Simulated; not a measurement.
# Sn (diamond type): how the settings move a relaxation

Question: which choices in the input matter for Sn (diamond type)?

Program: an electronic-structure code. Level of theory: reference: DFT, r2SCAN, PAW with the program's default frozen-core files, scalar-relativistic. These are calculated values, not measurements.

**Experimental background.**

Gray tin (α-Sn): measured properties of the diamond-structure phase

In gray tin each atom is bound covalently to four tetrahedral neighbours in the diamond structure (Fd-3m), and reference works give a cubic lattice constant of 6.4892 Å at room temperature [4] and a density of 5.75 g/cm³ [7]. This open structure is the stable one only below the transition to metallic white tin at 286.2 K, so gray tin at room temperature is metastable.

The two phases lie close in energy. Forming gray tin from white tin at the transition has a compiled enthalpy of −2.25 kJ/mol [2]. That figure includes the thermal and zero-point energies of both phases, whose difference is not negligible beside so small a quantity, and it should not be equated with a static energy difference.

The lattice vibrations were measured on a bulk crystal at 90 K by inelastic neutron scattering, and the frequencies are quoted here from a compilation. The optical mode at Γ lies at 6.00 ± 0.06 THz [1]. At X the modes are TA 1.25 ± 0.06, LA/LO 4.67 ± 0.06 and TO 5.51 ± 0.08 THz; at L they are TA 1.00 ± 0.04, LA 4.15 ± 0.04, LO 4.89 ± 0.08 and TO 5.74 ± 0.12 THz [1]. The compiled molar heat capacity at constant pressure is 19.09 J/(mol K) at 100 K [1] and 25.656 J/(mol K) at the transition [2]. A compiled standard entropy of 44.8 J/(mol K) [8] is slightly above the usual value, near 44.

The bonding leaves no gap between filled and empty states: the compiled band gap at 300 K is 0.0 eV [6], as expected of a zero-gap semimetal. The light electron at Γ8 has a density-of-states mass of 0.0236 ± 0.0002 m₀ at 1.3 K [10]. Interband magnetoreflection gives hole masses of 0.195 m₀ at Γ8 and 0.058 m₀ at Γ7 [10]. Infrared reflectance at room temperature gives a high-frequency dielectric constant of 24 [9].

At higher energies, reflectance shows a valence-band splitting of 0.47 eV in the E1 peak [14]. The same compilation places the X4 to X1 transition at 3.5 eV at room temperature [14], but this is an old assignment of the E2 peak, and the number is safer as a peak position than as a level separation at X.

One value comes from a strained film. For 20 nm of α-Sn grown by molecular-beam epitaxy on InSb(100), under about 0.22 % in-plane compression, conversion electron Mössbauer spectroscopy at room temperature gives a ¹¹⁹Sn isomer shift of 2.13 ± 0.01 mm/s relative to SnO₂ [5]. The α-Sn peak dominates the spectra, with a small SnO₂ peak beside it [5].

Some values filed under gray tin belong to white tin and are no test of the diamond structure. Among them are the superconducting critical temperature of 3.722 ± 0.001 K [13], the resistivity of 11.4 × 10⁻⁶ Ω cm at 20 °C [11] and the sublimation enthalpy of 301.2 ± 1.7 kJ/mol at 298.15 K [3]. A linear expansion coefficient of 21.2 × 10⁻⁶ /K at room temperature [12] probably belongs there too, since gray tin expands far less.

Sources

[1] a printed reference work, on heat capacities and phonon frequencies of group IV semiconductors
[2] a printed reference work, on thermodynamic properties of polymorphic elements and minerals
[3] a printed reference work, on standard thermochemical values of elements and compounds
[4] a printed reference work, on crystal structure and properties of common semiconductors
[5] "Structural and electronic properties of the pure and stable elemental 3D topological Dirac semimetal $\alpha$-Sn" (2019, arXiv:1912.01470)
[6] a printed reference work, on band gaps and properties of common semiconductors
[7] a printed reference work, on properties of elemental and III-V semiconductors
[8] a printed reference work, on standard thermodynamic properties of inorganic and organic substances
[9] a printed reference work, on dielectric, optical and structural data of semiconductors
[10] a printed reference work, on effective masses and transport in group IV semiconductors
[11] a printed reference work, on electrical resistivities of metals, alloys and insulators
[12] a printed reference work, on dielectric and thermal expansion data for electronic materials
[13] a printed reference work, on critical temperatures and properties of superconducting elements
[14] a printed reference work, on interband reflectance and modulation spectroscopy of semiconductors

This is context; the session makes no direct comparison.

**1. The structure to begin with**

Symmetry: Fd-3m, No. 227, cubic system. Conventional cell: a = 6.542 Å, b = 6.542 Å, c = 6.542 Å, α = 90.00°, β = 90.00°, γ = 90.00°. Sn (site symmetry -43m) has 4 Sn at 2.83 Å as nearest neighbours.

Structure file:

```
Sn
1.0
     0.00000    3.27107    3.27107
     3.27107    0.00000    3.27107
     3.27107    3.27107    0.00000
Sn
2
Cartesian
  -0.8178 -0.8178 -0.8178
  0.8178 0.8178 0.8178
```

**2. Baseline**

File input.yaml:

```yaml
crystal:
  lattice:
    - [0.0, 3.2710663102, 3.2710663102]
    - [3.2710663102, 0.0, 3.2710663102]
    - [3.2710663102, 3.2710663102, 0.0]
  atoms:
    - { symbol: Sn, position: [-0.125, -0.125, -0.125] }
    - { symbol: Sn, position: [0.125, 0.125, 0.125] }
kpoints:
  mp_grid: { grid: [9, 9, 9] }
scf:
  occupations: { method: fermi_dirac, width: 0.02 }
hamiltonian:
  xc: r2scan
  pseudopotentials: { kind: paw }
output:
  forces: true
  stress: true
relax:
  f_tol: 0.005
  max_steps: 40
  cell: {}
```

On the command line:

```sh
> dft run input.yaml --threads 1 --pin off --max-ram 3584MiB --backend cpu --events-out ev --progress --plain --runs-dir out
```

Excerpt of the output:

```text
[...]
Basis set: ecut = 500 eV, 1807 PW (Γ), exchange–correlation on 144×144×144 points (64 copies of the dense FFT grid, shifted against one another)
[...]
k-points: 35 of 729
[...]
SCF iter   1: F=—  HF=-12077.267444 eV  |F-HF|=—  |Δ(HF+E_count)|=         —  Δρ=4.90e-3  dr2=7.02e-3  dr2_τ=4.73e-3  ethr=1.77e-3  ⟨swp⟩=6.2  Hψ=3462  notcnv=0
preconditioner: auto → none  [insulator: Δε(μ)=0.076 eV  Ē_g=20.911 eV  σ=0.020 eV  W_gap=0.56  n_scr=14 (ndim 8)  ℏωp=23.5 eV  f_vac=0.108  D(μ)=0.13/eV (n_scr^D=0)  ε∞_Penn≈2.3]
SCF iter   2: F=—  HF=-12077.275287 eV  |F-HF|=—  |Δ(HF+E_count)|=   7.84e-3  Δρ=1.83e-3  dr2=1.07e-3  dr2_τ=2.18e-5  ethr=2.51e-5  ⟨swp⟩=2.5  Hψ=1577  notcnv=0
[...]
relax step   1: F+E_penalty+E_count = -12077.27548055 eV  Δ(F+E_penalty+E_count) = +0.000e0 eV  max|allowed force component| = 2.313e-18 eV/Å  Δτ_max = 0.0000 Å  P = +0.485 GPa  Ω = 70.000 Å³  (6 SCF iters, dr2 threshold 1.00e-7 eV, accepted)
[...]
relax step   2: F+E_penalty+E_count = -12077.27623252 eV  Δ(F+E_penalty+E_count) = -7.520e-4 eV  max|allowed force component| = 1.156e-17 eV/Å  Δτ_max = 0.0000 Å  P = -0.269 GPa  Ω = 71.224 Å³  energy of the carried Pulay correction = -2.235e-5 eV  (5 SCF iter
[...]
relax step   3: F+E_penalty+E_count = -12077.27662201 eV  Δ(F+E_penalty+E_count) = -3.895e-4 eV  max|allowed force component| = 2.082e-17 eV/Å  Δτ_max = 0.0000 Å  P = -0.006 GPa  Ω = 70.783 Å³  energy of the carried Pulay correction = -1.433e-5 eV  (4 SCF iter
[...]
SCF iter   4: F=—  HF=-12077.276637 eV  |F-HF|=—  |Δ(HF+E_count)|=  3.64e-12  Δρ=2.62e-7  dr2=2.89e-11  dr2_τ=2.61e-12  ethr=4.26e-12  ⟨swp⟩=3.0  Hψ=1124  notcnv=0
SCF iter   5: F=-12077.276637 eV  HF=-12077.276637 eV  |F-HF|=7.28e-12  |Δ(HF+E_count)|=  2.00e-11  Δρ=4.10e-8  dr2=5.78e-13  dr2_τ=1.18e-14  ethr=1.00e-12  ⟨swp⟩=5.9  Hψ=2797  notcnv=0
[...]
relax step   4: F+E_penalty+E_count = -12077.27663704 eV  Δ(F+E_penalty+E_count) = -1.503e-5 eV  max|allowed force component| = 1.388e-17 eV/Å  Δτ_max = 0.0000 Å  P = -0.006 GPa  Ω = 70.783 Å³  stress off target by 5.82e-3 GPa  SCF on the basis re-selected at 
[...]
SCF converged after 5 iterations
Free energy (F): -12077.276637 eV
[...]
E sigma→0 (E₀):  -12077.276554 eV
[...]
Fermi energy:    7.330985 eV
[...]
  P = ⅓ Tr σ = -0.0058 GPa (-0.058 kbar)
--- Relaxed structure (3 steps of the walk, 3 accepted, 1 SCFs on fresh bases) ---
[...]
```

Run time: 13 s. Hardware: 1 thread of Intel Xeon Platinum 8488C (Sapphire Rapids), shared host; peak memory 0.62 GiB.

**3. Variant: mp_grid.grid [6, 6, 6]**

Changes to input.yaml since step 2:

```diff
@@ -9,3 +9,3 @@
 kpoints:
-  mp_grid: { grid: [9, 9, 9] }
+  mp_grid: { grid: [6, 6, 6] }
 scf:
```

On the command line:

```sh
> dft run input.yaml --threads 1 --pin off --max-ram 3584MiB --backend cpu --events-out ev --progress --plain --runs-dir out
```

What it wrote:

```text
The last accepted step is kept in <dir> (removed where the run ends without a failure and the disk answers)
Engine: dft
Pseudopotentials: kind: paw
Pseudopotential: Sn, paw, valence charge 14, recommended cutoff 500 eV (meta_gga)
Functional definition: r2SCAN
  parameter k0 = 0.174
  parameter k1 = 0.065
  parameter a1 = 4.9479
  exchange = r2scan_x(k0 = k0, k1 = k1, a1 = a1)
  correlation = r2scan_c
Crystal: 2 atoms, lattice volume = 70.000 Å³
Basis set: ecut = 500 eV, 1807 PW (Γ), exchange–correlation on 144×144×144 points (64 copies of the dense FFT grid, shifted against one another)
Bands: 18, of which v1, the nominal top of the filled ones, is band 14 counted from 1 (13 counted from 0)
Symmetry: 48 space group operations
Space group: Fd-3m (ITA 227), of the structure as read, at distance tolerance 4.1e-5 Å
k-points: 16 of 216
Non-local potential: Sn, projectors of the file, l = 0: 2, l = 1: 2, l = 2: 2, l = 3: 2
PAW form: soft (Blöchl's): semilocal exchange-correlation on the pseudo side does not see the compensation charge
PAW frozen core: Sn, regenerated for the run's functional (the file was generated under x = pbe(κ = 0.804, μ = 0.2195149727645171), c = pbe(β = 0.06672455060314922))
PAW one-centre angular grid: Sn, 590 points (default); XC on 249 of its mesh's 2787 points in the sphere
Initial density: superposition of atomic densities (neutral atoms: chi_scale 0, normalization atom), corrected by the library's trained network
Initial wavefunctions: pseudopotential atomic-orbital guess
Functional: x = r2scan, c = r2scan; τ floored in thin density (d = 2e-4 eV/Å³)
SCF iter   1: F=—  HF=-12077.238061 eV  |F-HF|=—  |Δ(HF+E_count)|=         —  Δρ=5.02e-3  dr2=7.10e-3  dr2_τ=4.84e-3  ethr=1.77e-3  ⟨swp⟩=6.3  Hψ=1579  notcnv=0
preconditioner: auto → Kerker (q_TF=auto, 2.342 Å⁻¹)  [metal: Δε(μ)=0.057 eV  Ē_g=20.907 eV  σ=0.020 eV  W_gap=0.50  n_scr=14 (ndim 8)  ℏωp=23.5 eV  f_vac=0.108  D(μ)=0.46/eV (n_scr^D=0)]
SCF iter   2: F=—  HF=-12077.246602 eV  |F-HF|=—  |Δ(HF+E_count)|=   8.54e-3  Δρ=2.47e-3  dr2=1.82e-3  dr2_τ=2.95e-5  ethr=2.53e-5  ⟨swp⟩=2.6  Hψ=692  notcnv=0
preconditioner: auto → none  [insulator: Δε(μ)=0.077 eV  Ē_g=20.876 eV  σ=0.020 eV  W_gap=0.59  n_scr=14 (ndim 8)  ℏωp=23.5 eV  f_vac=0.106  D(μ)=0.39/eV (n_scr^D=0)  ε∞_Penn≈2.3]
SCF iter   3: F=—  HF=-12077.246807 eV  |F-HF|=—  |Δ(HF+E_count)|=   2.04e-4  Δρ=7.69e-4  dr2=2.30e-4  dr2_τ=4.82e-6  ethr=6.51e-6  ⟨swp⟩=2.9  Hψ=409  notcnv=0
SCF iter   4: F=—  HF=-12077.246700 eV  |F-HF|=—  |Δ(HF+E_count)|=   1.07e-4  Δρ=1.11e-4  dr2=6.24e-6  dr2_τ=7.19e-8  ethr=8.23e-7  ⟨swp⟩=2.1  Hψ=490  notcnv=0
SCF iter   5: F=—  HF=-12077.246706 eV  |F-HF|=—  |Δ(HF+E_count)|=   6.17e-6  Δρ=2.02e-5  dr2=1.82e-7  dr2_τ=1.01e-8  ethr=2.23e-8  ⟨swp⟩=2.0  Hψ=513  notcnv=0
SCF iter   6: F=-12077.246706 eV  HF=-12077.246706 eV  |F-HF|=2.08e-8  |Δ(HF+E_count)|=   1.87e-7  Δρ=7.42e-6  dr2=2.47e-8  dr2_τ=4.77e-10  ethr=3.57e-10  ⟨swp⟩=4.9  Hψ=908  notcnv=0
SCF 1 converged in 6 iterations: F = -12077.246706 eV  dr2 = 2.47e-8
relax step   1: F+E_penalty+E_count = -12077.24670631 eV  Δ(F+E_penalty+E_count) = +0.000e0 eV  max|allowed force component| = 6.939e-18 eV/Å  Δτ_max = 0.0000 Å  P = +0.536 GPa  Ω = 70.000 Å³  (6 SCF iters, dr2 threshold 1.00e-7 eV, accepted)
Crystal: 2 atoms, lattice volume = 71.353 Å³
Basis set: ecut = 500 eV, 1837 PW (Γ), exchange–correlation on 144×144×144 points (64 copies of the dense FFT grid, shifted against one another)
Initial density: handed on by an earlier stage of this run
Initial wavefunctions: those handed on with the density
iter 1 solved again at ethr=1.10e-6 eV; its pass at ethr=3.10e-3 eV (dr2=3.08e-4 eV) is discarded
SCF iter   1: F=—  HF=-12077.241439 eV  |F-HF|=—  |Δ(HF+E_count)|=         —  Δρ=4.21e-4  dr2=2.18e-4  dr2_τ=1.80e-3  ethr=1.10e-6  ⟨swp⟩=3.4  Hψ=1917  notcnv=0
automatic band count: iteration 1 solves 17 bands in place of 18: the levels show a gap, and the empty bands left out lie too high to hold charge; the band table lists the bands solved (type scf.n_extra_bands for more)
preconditioner: auto → none  [insulator: Δε(μ)=0.057 eV  Ē_g=20.208 eV  σ=0.020 eV  W_gap=0.50  n_scr=14 (ndim 8)  ℏωp=23.3 eV  f_vac=0.112  D(μ)=0.46/eV (n_scr^D=0)  ε∞_Penn≈2.3]
SCF iter   2: F=—  HF=-12077.247620 eV  |F-HF|=—  |Δ(HF+E_count)|=   6.18e-3  Δρ=3.67e-4  dr2=8.29e-5  dr2_τ=4.59e-7  ethr=7.79e-7  ⟨swp⟩=2.1  Hψ=546  notcnv=0
SCF iter   3: F=—  HF=-12077.247649 eV  |F-HF|=—  |Δ(HF+E_count)|=   2.95e-5  Δρ=7.00e-5  dr2=3.22e-6  dr2_τ=3.71e-7  ethr=2.96e-7  ⟨swp⟩=7.9  Hψ=1412  notcnv=0
automatic band count: iteration 3 solves 18 bands in place of 17: the levels no longer show a gap clear of their residuals, so the SCF keeps every band
SCF iter   4: F=—  HF=-12077.247650 eV  |F-HF|=—  |Δ(HF+E_count)|=   6.71e-7  Δρ=3.30e-5  dr2=4.82e-7  dr2_τ=1.36e-8  ethr=1.15e-8  ⟨swp⟩=2.0  Hψ=641  notcnv=0
SCF iter   5: F=-12077.247650 eV  HF=-12077.247650 eV  |F-HF|=3.38e-8  |Δ(HF+E_count)|=   1.42e-7  Δρ=1.09e-5  dr2=5.82e-8  dr2_τ=1.08e-9  ethr=7.14e-10  ⟨swp⟩=4.6  Hψ=884  notcnv=0
SCF 2 converged in 5 iterations: F = -12077.247650 eV  dr2 = 5.82e-8
relax step   2: F+E_penalty+E_count = -12077.24764999 eV  Δ(F+E_penalty+E_count) = -9.437e-4 eV  max|allowed force component| = 6.014e-17 eV/Å  Δτ_max = 0.0000 Å  P = -0.288 GPa  Ω = 71.353 Å³  energy of the carried Pulay correction = -2.499e-5 eV  (5 SCF iters, dr2 threshold 2.00e-7 eV, accepted)
Crystal: 2 atoms, lattice volume = 70.874 Å³
iter 1 solved again at ethr=2.90e-7 eV; its pass at ethr=3.10e-3 eV (dr2=8.11e-5 eV) is discarded
SCF iter   1: F=—  HF=-12077.247367 eV  |F-HF|=—  |Δ(HF+E_count)|=         —  Δρ=1.58e-4  dr2=2.87e-5  dr2_τ=2.20e-4  ethr=2.90e-7  ⟨swp⟩=3.0  Hψ=1813  notcnv=0
preconditioner: auto → Kerker (q_TF=auto, 2.337 Å⁻¹)  [metal: Δε(μ)=0.051 eV  Ē_g=20.831 eV  σ=0.020 eV  W_gap=0.46  n_scr=14 (ndim 8)  ℏωp=23.3 eV  f_vac=0.104  D(μ)=0.49/eV (n_scr^D=0)]
SCF iter   2: F=—  HF=-12077.248103 eV  |F-HF|=—  |Δ(HF+E_count)|=   7.36e-4  Δρ=1.68e-4  dr2=2.46e-5  dr2_τ=8.35e-8  ethr=1.03e-7  ⟨swp⟩=2.0  Hψ=547  notcnv=0
SCF iter   3: F=—  HF=-12077.248106 eV  |F-HF|=—  |Δ(HF+E_count)|=   2.80e-6  Δρ=7.81e-5  dr2=8.79e-6  dr2_τ=9.55e-8  ethr=8.78e-8  ⟨swp⟩=1.0  Hψ=288  notcnv=0
SCF iter   4: F=—  HF=-12077.248105 eV  |F-HF|=—  |Δ(HF+E_count)|=   7.99e-7  Δρ=5.88e-5  dr2=1.83e-6  dr2_τ=2.57e-8  ethr=3.14e-8  ⟨swp⟩=2.0  Hψ=353  notcnv=0
SCF iter   5: F=—  HF=-12077.248105 eV  |F-HF|=—  |Δ(HF+E_count)|=   1.04e-7  Δρ=5.84e-5  dr2=1.36e-6  dr2_τ=1.79e-8  ethr=6.54e-9  ⟨swp⟩=2.0  Hψ=320  notcnv=0
SCF iter   6: F=—  HF=-12077.248106 eV  |F-HF|=—  |Δ(HF+E_count)|=   7.61e-7  Δρ=2.47e-5  dr2=2.43e-7  dr2_τ=3.49e-9  ethr=4.86e-9  ⟨swp⟩=2.0  Hψ=353  notcnv=0
SCF iter   7: F=-12077.248106 eV  HF=-12077.248106 eV  |F-HF|=1.30e-8  |Δ(HF+E_count)|=   1.80e-7  Δρ=6.34e-6  dr2=1.62e-8  dr2_τ=2.60e-10  ethr=7.14e-10  ⟨swp⟩=4.1  Hψ=862  notcnv=0
SCF 3 converged in 7 iterations: F = -12077.248106 eV  dr2 = 1.62e-8
relax step   3: F+E_penalty+E_count = -12077.24810605 eV  Δ(F+E_penalty+E_count) = -4.561e-4 eV  max|allowed force component| = 1.330e-17 eV/Å  Δτ_max = 0.0000 Å  P = -0.009 GPa  Ω = 70.874 Å³  energy of the carried Pulay correction = -1.619e-5 eV  (7 SCF iters, dr2 threshold 2.00e-7 eV, accepted)
Initial wavefunctions: pseudopotential atomic-orbital guess (no wavefunctions were taken with the density)
iter 1 solved again at ethr=3.00e-7 eV; its pass at ethr=3.10e-3 eV (dr2=8.41e-5 eV) is discarded
SCF iter   1: F=—  HF=-12077.248126 eV  |F-HF|=—  |Δ(HF+E_count)|=         —  Δρ=8.14e-6  dr2=2.00e-8  dr2_τ=7.13e-9  ethr=3.00e-7  ⟨swp⟩=2.6  Hψ=2235  notcnv=0
eigensolver tolerance schedule: the retry pair's looser diagonalisation over-reported the residual by 4196.15 of it (diagonalisation noise at 0.68 of the residual, at the tolerance the schedule requests for it); recorded, not acted on — ethr = c·dr2/N_el stays at c = 1.0e-1
preconditioner: auto → Kerker (q_TF=auto, 2.337 Å⁻¹)  [metal: Δε(μ)=0.057 eV  Ē_g=20.828 eV  σ=0.020 eV  W_gap=0.50  n_scr=14 (ndim 8)  ℏωp=23.3 eV  f_vac=0.105  D(μ)=0.46/eV (n_scr^D=0)]
SCF iter   2: F=—  HF=-12077.248125 eV  |F-HF|=—  |Δ(HF+E_count)|=   1.11e-6  Δρ=4.36e-6  dr2=7.46e-9  dr2_τ=1.96e-10  ethr=7.15e-11  ⟨swp⟩=3.4  Hψ=638  notcnv=0
SCF iter   3: F=—  HF=-12077.248125 eV  |F-HF|=—  |Δ(HF+E_count)|=   6.17e-9  Δρ=1.79e-6  dr2=1.14e-9  dr2_τ=1.12e-10  ethr=2.67e-11  ⟨swp⟩=2.0  Hψ=513  notcnv=0
SCF iter   4: F=—  HF=-12077.248125 eV  |F-HF|=—  |Δ(HF+E_count)|=  3.46e-11  Δρ=4.78e-7  dr2=9.28e-11  dr2_τ=1.38e-11  ethr=4.05e-12  ⟨swp⟩=3.0  Hψ=513  notcnv=0
SCF iter   5: F=-12077.248125 eV  HF=-12077.248125 eV  |F-HF|=9.09e-12  |Δ(HF+E_count)|=  1.82e-11  Δρ=1.68e-7  dr2=1.26e-11  dr2_τ=1.43e-12  ethr=1.00e-12  ⟨swp⟩=6.6  Hψ=1334  notcnv=0
SCF 4 converged in 5 iterations: F = -12077.248125 eV  dr2 = 1.26e-11
relax step   4: F+E_penalty+E_count = -12077.24812481 eV  Δ(F+E_penalty+E_count) = -1.876e-5 eV  max|allowed force component| = 3.469e-17 eV/Å  Δτ_max = 0.0000 Å  P = -0.008 GPa  Ω = 70.874 Å³  stress off target by 8.22e-3 GPa  SCF on the basis re-selected at this cell (its energy is not comparable with the rows above)  (5 SCF iters)
basis re-selected at this cell: Δ(F+E_penalty+E_count) = -1.876e-5 eV, ΔP = +0.001 GPa vs the last step (what re-selecting the basis moved, of the pressure what is left beyond the Pulay correction that the steps carried, after the strain that the cell walked since its last selection, with what the two solves' SCF thresholds leave and, on support functions, any second-order correction that the steps lacked; it is no measure of the basis error at this ecutwfc). This SCF's stress stands 8.22e-3 GPa from its target on what of the cell is left free (relax.cell.stress_tol is 5.00e-2 GPa) and its largest allowed force component is 3.47e-17 eV/Å (relax.f_tol is 5.00e-3 eV/Å): within both
SCF converged after 5 iterations
Free energy (F): -12077.248125 eV
Harris-Foulkes:  -12077.248125 eV  (|F-HF|=9.09e-12)
Internal energy: -12077.247552 eV  (E = F + TS)
E sigma→0 (E₀):  -12077.247839 eV
Entropy (-TS):   -0.000573 eV (-0.286 meV/atom)
Fermi energy:    7.318571 eV
--- Per-component energies (eV) ---
  E_band       = -277.906607
  E_kinetic    = 373.309440
  E_local      = -2347.045885  (includes V_loc(G=0)·N_el)
  E_nonlocal   = -64.876974
  E_hartree    = 1344.219989
  E_xc         = -747.707476
  E_vxc        = -207.140598  (∫ρ·V_xc dr)
  E_paw        = -8322.294972  (= ΣΔE_a)
  E_vpaw       = -733.875036  (= ΣTr[D̂ρ^β])
  E_aug_tail   = -0.000001  (compensation charges beyond the density's cutoff)
  E_vtau       = 13.282670  (kinetic-family band-sum trace: ∫τ·v_τ [+ j·A + Jᵃ·Aᵃ] dr)
  E_ewald      = -2314.322312
  E_core_change = 1.470640  (= ΣΔE_core)
  E_smearing   = -0.000573  (= −TS)
  E_closure    = 0.000000  (closes the sum)
  Σ components = -12077.248125   (vs F -12077.248125, Δ=0.00e0)
--- Forces (eV/Å), atoms counted from 1 ---
  atom   1  Sn     0.00000000     0.00000000    -0.00000000
  atom   2  Sn    -0.00000000     0.00000000     0.00000000
  max |Σ_I F_I| component: 2.78e-17 eV/Å
--- Stress (GPa, compression-positive) ---
       -0.008217      -0.000000      -0.000000
       -0.000000      -0.008217      -0.000000
       -0.000000       0.000000      -0.008217
  P = ⅓ Tr σ = -0.0082 GPa (-0.082 kbar)
--- Relaxed structure (3 steps of the walk, 3 accepted, 1 SCFs on fresh bases) ---
  F+E_penalty+E_count = -12077.24812481 eV   max|allowed force component| = 3.469e-17 eV/Å   (the final SCF, on the basis selected at the relaxed cell)
  cell:  # Å, volume = 70.8735 Å³
    - [-5.095372032895591e-34, 3.2846169291822678, 3.2846169291822678]
    - [3.2846169291822678, -3.8215290246716928e-34, 3.2846169291822678]
    - [3.2846169291822678, 3.2846169291822678, -2.2929174148030167e-34]
  atoms:
    - { symbol: Sn, position: [-0.125, -0.125, -0.125] }
    - { symbol: Sn, position: [0.125, 0.125, 0.125] }
```

Wall time 8.3 s (1 thread of Intel Xeon Platinum 8488C (Sapphire Rapids), shared host); peak memory 0.57 GiB.

Changing the k-point mesh moves the energy by +14.3 meV/atom, and the final volume goes from 70.78 to 70.87 Å³. The energy is not variational in the mesh, so the sign tells nothing. Cost: 23 SCF cycles against 20, 8.3 s against 13 s. These settings are too coarse to quote as the system's properties.

**4. Comparison**

```csv
run,ending,energy change,pressure (GPa),gap (eV),force (eV/Å),cycles,time
reference,converged,0,0.0,0.00,0.00,20,13 s
"1: mp_grid.grid [6, 6, 6]",converged,+14.3 meV/atom,0.0,0.00,0.00,23,8.3 s
```

What this shows: Changing the k-point mesh moves the energy by +14.3 meV/atom, and the final volume goes from 70.78 to 70.87 Å³. Sampling errors of the energy have no fixed sign. Cost: 23 SCF cycles against 20, 8.3 s against 13 s.
